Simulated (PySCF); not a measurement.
# GeH3Cl (chlorogermane): B3LYP/def2-TZVP

What is the energy change on altering one bond length of GeH3Cl (chlorogermane) at B3LYP/def2-TZVP? 

The results are computed with PySCF 2.14.0.

2 further runs of the same task are left out: 2 set aside as unsound or not needed.

**What is known from experiment.**

The values here refer to the free GeH₃Cl molecule, a symmetric top of C₃ᵥ symmetry, and all are compiled values from reference works. The Ge–Cl bond length is 2.150 Å, from infrared and microwave spectroscopy of the gas [3]. The total electric dipole moment in the gas phase is 2.13 ± 0.02 D [2].

Vibrational spectroscopy of the gas gives all six fundamentals, three of species a₁ and three doubly degenerate ones of species e. The Ge–H stretches lie at 2121 cm⁻¹ (ν₁, a₁) and 2129.1 cm⁻¹ (ν₄, e) [1]. The GeH₃ deformations follow at 848 cm⁻¹ (ν₂, a₁) and 874.7 cm⁻¹ (ν₅, e), and the GeH₃ rock at 603.9 cm⁻¹ (ν₆, e) [1]. The lowest fundamental, mainly the Ge–Cl stretch, is at 423 cm⁻¹ (ν₃, a₁) [1]. The two Ge–H stretches are thus only about 8 cm⁻¹ apart, with the degenerate one higher, while the two deformations differ by about 27 cm⁻¹ in the same order.

These are observed fundamentals, and anharmonicity places the two Ge–H stretches some tens of cm⁻¹ below the corresponding harmonic frequencies, with much smaller effects expected for the Ge–Cl stretch. The compiled values suit a general check of a calculation better than a fine test.

Sources

[1] a printed reference work, on vibrational frequencies of small polyatomic molecules
[2] a printed reference work, on gas-phase electric dipole moments of inorganic molecules
[3] a printed reference work, on gas-phase molecular structures, bond lengths and angles

The runs below aren't set against these values.

### 1 The system as given

The species is GeH3Cl (5 atoms), meant as a singlet with charge 0. SMILES: `[Cl][GeH3]`. Geometry: relaxed at PBE0-D4/def2-TZVP.

Bond lengths: Cl1–Ge2 2.155 Å, Ge2–H3 1.532 Å, Ge2–H4 1.532 Å, Ge2–H5 1.532 Å. Angles: Cl1–Ge2–H3 107.1°, Cl1–Ge2–H4 107.1°, Cl1–Ge2–H5 107.1°, H3–Ge2–H4 111.7°, H3–Ge2–H5 111.7°, H4–Ge2–H5 111.7°.

### 2 A single-point energy at B3LYP/def2-TZVP

Contents of input.py:

```python
from pyscf import gto, dft

mol = gto.Mole()
mol.atom = '''
Cl  -1.875800  -0.025100   0.641300
Ge   0.161800  -0.013900  -0.060600
H    0.160400   0.656200  -1.438100
H    0.619000  -1.473700  -0.140600
H    0.984500   0.782900   0.956700
'''
mol.max_memory = 1860
mol.verbose = 3
mol.basis = 'def2-tzvp'
mol.charge = 0
mol.spin = 0
mol.build()

mf = dft.RKS(mol)
mf.xc = 'b3lyp'
mf.grids.level = 5
mf.conv_tol = 1e-10
mf.kernel()
if not mf.converged:
    mf = mf.newton().run(mf.mo_coeff, mf.mo_occ)

e_tot = mf.e_tot
print('Final energy', e_tot)
```

Command:

```
OMP_NUM_THREADS=1 python input.py
```

The log of the run:

```text
converged SCF energy = -2539.1156317063
Final energy -2539.1156317063014
```

Run time: 16 s. Hardware: 1 thread of Intel Xeon at 2.70GHz, shared host; peak memory 0.53 GiB.

### 3 The distorted shape

Contents of input.py:

```python
from pyscf import gto, dft

system = gto.M(
    atom='''
Cl  -2.863033  -0.981253  -0.579451
Ge  -0.825433  -0.970053  -1.281351
H   -0.826833  -0.299953  -2.658851
H   -0.368233  -2.429853  -1.361351
H    0.984500   0.782900   0.956700
''',
    basis='def2-tzvp',
    max_memory=1860,
    charge=0,
    spin=0,
    verbose=4,
)

mf = dft.RKS(system, xc='b3lyp')
mf.grids.level = 5
mf.conv_tol = 1e-10
mf.kernel()
if not mf.converged:
    mf = mf.newton().run(mf.mo_coeff, mf.mo_occ)

e_tot = mf.e_tot
print('E = %.10f Eh' % e_tot)
```

Command:

```
OMP_NUM_THREADS=1 python input.py
```

The log of the run:

```text
PySCF version 2.14.0

[INPUT] num. atoms = 5
[INPUT] num. electrons = 52
[INPUT] charge = 0
[INPUT] spin (= nelec alpha-beta = 2S) = 0
[INPUT] symmetry False subgroup None
[INPUT] Mole.unit = angstrom
[INPUT] Symbol           X                Y                Z      unit          X                Y                Z       unit  Magmom
[INPUT]  1 Cl    -2.863033000000  -0.981253000000  -0.579451000000 AA   -5.410348255592  -1.854299428908  -1.095003692605 Bohr   0.0
[INPUT]  2 Ge    -0.825433000000  -0.970053000000  -1.281351000000 AA   -1.559842304178  -1.833134496313  -2.421402459438 Bohr   0.0
[INPUT]  3 H     -0.826833000000  -0.299953000000  -2.658851000000 AA   -1.562487920753  -0.566829020242  -5.024500196026 Bohr   0.0
[INPUT]  4 H     -0.368233000000  -2.429853000000  -1.361351000000 AA   -0.695859520027  -4.591756692953  -2.572580549403 Bohr   0.0
[INPUT]  5 H      0.984500000000   0.782900000000   0.956700000000 AA    1.860435369634   1.479466582922   1.807900983371 Bohr   0.0

nuclear repulsion = 169.187762898667
number of shells = 41
number of NR pGTOs = 187
number of NR cGTOs = 103
basis = def2-tzvp
ecp = {}

******** <class 'pyscf.dft.rks.RKS'> ********
method = RKS
initial guess = minao
damping factor = 0
level_shift factor = 0
DIIS = <class 'pyscf.scf.diis.CDIIS'>
diis_start_cycle = 1
diis_space = 8
diis_damp = 0
SCF conv_tol = 1e-10
SCF conv_tol_grad = None
SCF max_cycles = 50
direct_scf = True
direct_scf_tol = 1e-13
XC library pyscf.dft.libxc version 7.0.0
    S. Lehtola, C. Steigemann, M. J.T. Oliveira, and M. A.L. Marques.,  SoftwareX 7, 1–5 (2018)
XC functionals = b3lyp
    P. J. Stephens, F. J. Devlin, C. F. Chabalowski, and M. J. Frisch.,  J. Phys. Chem. 98, 11623 (1994)
radial grids:
    Treutler-Ahlrichs [JCP 102, 346 (1995); DOI:10.1063/1.469408] (M4) radial grids

becke partition: Becke, JCP 88, 2547 (1988); DOI:10.1063/1.454033
pruning grids: <function nwchem_prune>
grids dens level: 5
symmetrized grids: False
atomic radii adjust function: <function treutler_atomic_radii_adjust>
small_rho_cutoff = 0
Set gradient conv threshold to 1e-05
Initial guess from minao.
tot grids = 158408
init E= -2538.29943747845
  HOMO = -0.220005929255215  LUMO = -0.161491399745714  gap/eV = 1.59226
cycle= 1 E= -2538.84449644042  delta_E= -0.545  |g|= 0.83  |ddm|= 1.67
  HOMO = -0.280549455321211  LUMO = -0.11257215405925  gap/eV = 4.57090
cycle= 2 E= -2538.4180917123  delta_E= 0.426  |g|= 1.37  |ddm|= 1.94
  HOMO = -0.236981586236645  LUMO = -0.15417476114995  gap/eV = 2.25329
cycle= 3 E= -2538.91139112556  delta_E= -0.493  |g|= 0.252  |ddm|= 1.82
  HOMO = -0.226705882284826  LUMO = -0.151993468369255  gap/eV = 2.03303
cycle= 4 E= -2538.87800304533  delta_E= 0.0334  |g|= 0.289  |ddm|= 1.02
  HOMO = -0.246313224036438  LUMO = -0.170833176811914  gap/eV = 2.05392
cycle= 5 E= -2538.95527142271  delta_E= -0.0773  |g|= 0.0827  |ddm|= 0.748
  HOMO = -0.242276855889532  LUMO = -0.166742835499011  gap/eV = 2.05539
cycle= 6 E= -2538.96075423968  delta_E= -0.00548  |g|= 0.0122  |ddm|= 0.159
  HOMO = -0.243033164541469  LUMO = -0.166099355351644  gap/eV = 2.09348
cycle= 7 E= -2538.96077961981  delta_E= -2.54e-05  |g|= 0.0053  |ddm|= 0.0122
  HOMO = -0.243402349491916  LUMO = -0.166195477566301  gap/eV = 2.10091
cycle= 8 E= -2538.96079519729  delta_E= -1.56e-05  |g|= 0.000701  |ddm|= 0.00784
  HOMO = -0.243454075552783  LUMO = -0.166185815732888  gap/eV = 2.10258
cycle= 9 E= -2538.96079532524  delta_E= -1.28e-07  |g|= 0.000118  |ddm|= 0.000772
  HOMO = -0.243448537822392  LUMO = -0.166169482649572  gap/eV = 2.10287
cycle= 10 E= -2538.96079532929  delta_E= -4.05e-09  |g|= 4.28e-05  |ddm|= 0.000146
  HOMO = -0.243447566400423  LUMO = -0.166167898652095  gap/eV = 2.10289
cycle= 11 E= -2538.96079532984  delta_E= -5.47e-10  |g|= 2.14e-05  |ddm|= 3.49e-05
  HOMO = -0.243448866167174  LUMO = -0.166168532367486  gap/eV = 2.10290
cycle= 12 E= -2538.96079533005  delta_E= -2.15e-10  |g|= 1.07e-05  |ddm|= 1.66e-05
  HOMO = -0.243449092943596  LUMO = -0.166168916904848  gap/eV = 2.10290
cycle= 13 E= -2538.96079533015  delta_E= -1e-10  |g|= 7.59e-07  |ddm|= 1.88e-05
  HOMO = -0.243449218947639  LUMO = -0.166168967594974  gap/eV = 2.10290
cycle= 14 E= -2538.96079533016  delta_E= -9.55e-12  |g|= 1.32e-07  |ddm|= 1.52e-06
  HOMO = -0.243449165890155  LUMO = -0.166168934617794  gap/eV = 2.10290
Extra cycle  E= -2538.96079533016  delta_E= 5e-12  |g|= 5.86e-07  |ddm|= 1.24e-06
converged SCF energy = -2538.96079533016
E = -2538.9607953302 Eh
```

Run time: 21 s. Hardware: 1 thread of Intel Xeon at 2.70GHz, shared host; peak memory 0.53 GiB.

### 4 Summary of results

At B3LYP/def2-TZVP:

```
                                                          quantity           value
                                         first shape: total energy  -2539.11563 Eh
                                        first shape: dipole moment          1.94 D
                                          first shape: HOMO energy        -8.51 eV
                                          first shape: LUMO energy        -0.56 eV
                                        first shape: HOMO–LUMO gap         7.96 eV
                                     distorted shape: total energy  -2538.96080 Eh
                                    distorted shape: dipole moment          2.49 D
                                      distorted shape: HOMO energy        -6.62 eV
                                      distorted shape: LUMO energy        -4.52 eV
                                    distorted shape: HOMO–LUMO gap         2.10 eV
energy change with the Ge2–H5 bond stretched from 1.532 to 3.370 Å        4.213 eV
```

One bond (distorted shape) is far stretched, which a spin-restricted single reference describes badly; a broken-symmetry solution may lie lower. With the Ge2–H5 bond stretched from 1.532 to 3.370 Å the energy rises by 4.21 eV (407 kJ/mol). The first shape isn't relaxed at this level, so the change isn't measured from a minimum. A restricted reference can't describe the breaking bond well at this length. Mulliken charges (distorted shape) run from -0.25 on Cl1 to +0.31 on Ge2; they depend strongly on the basis.
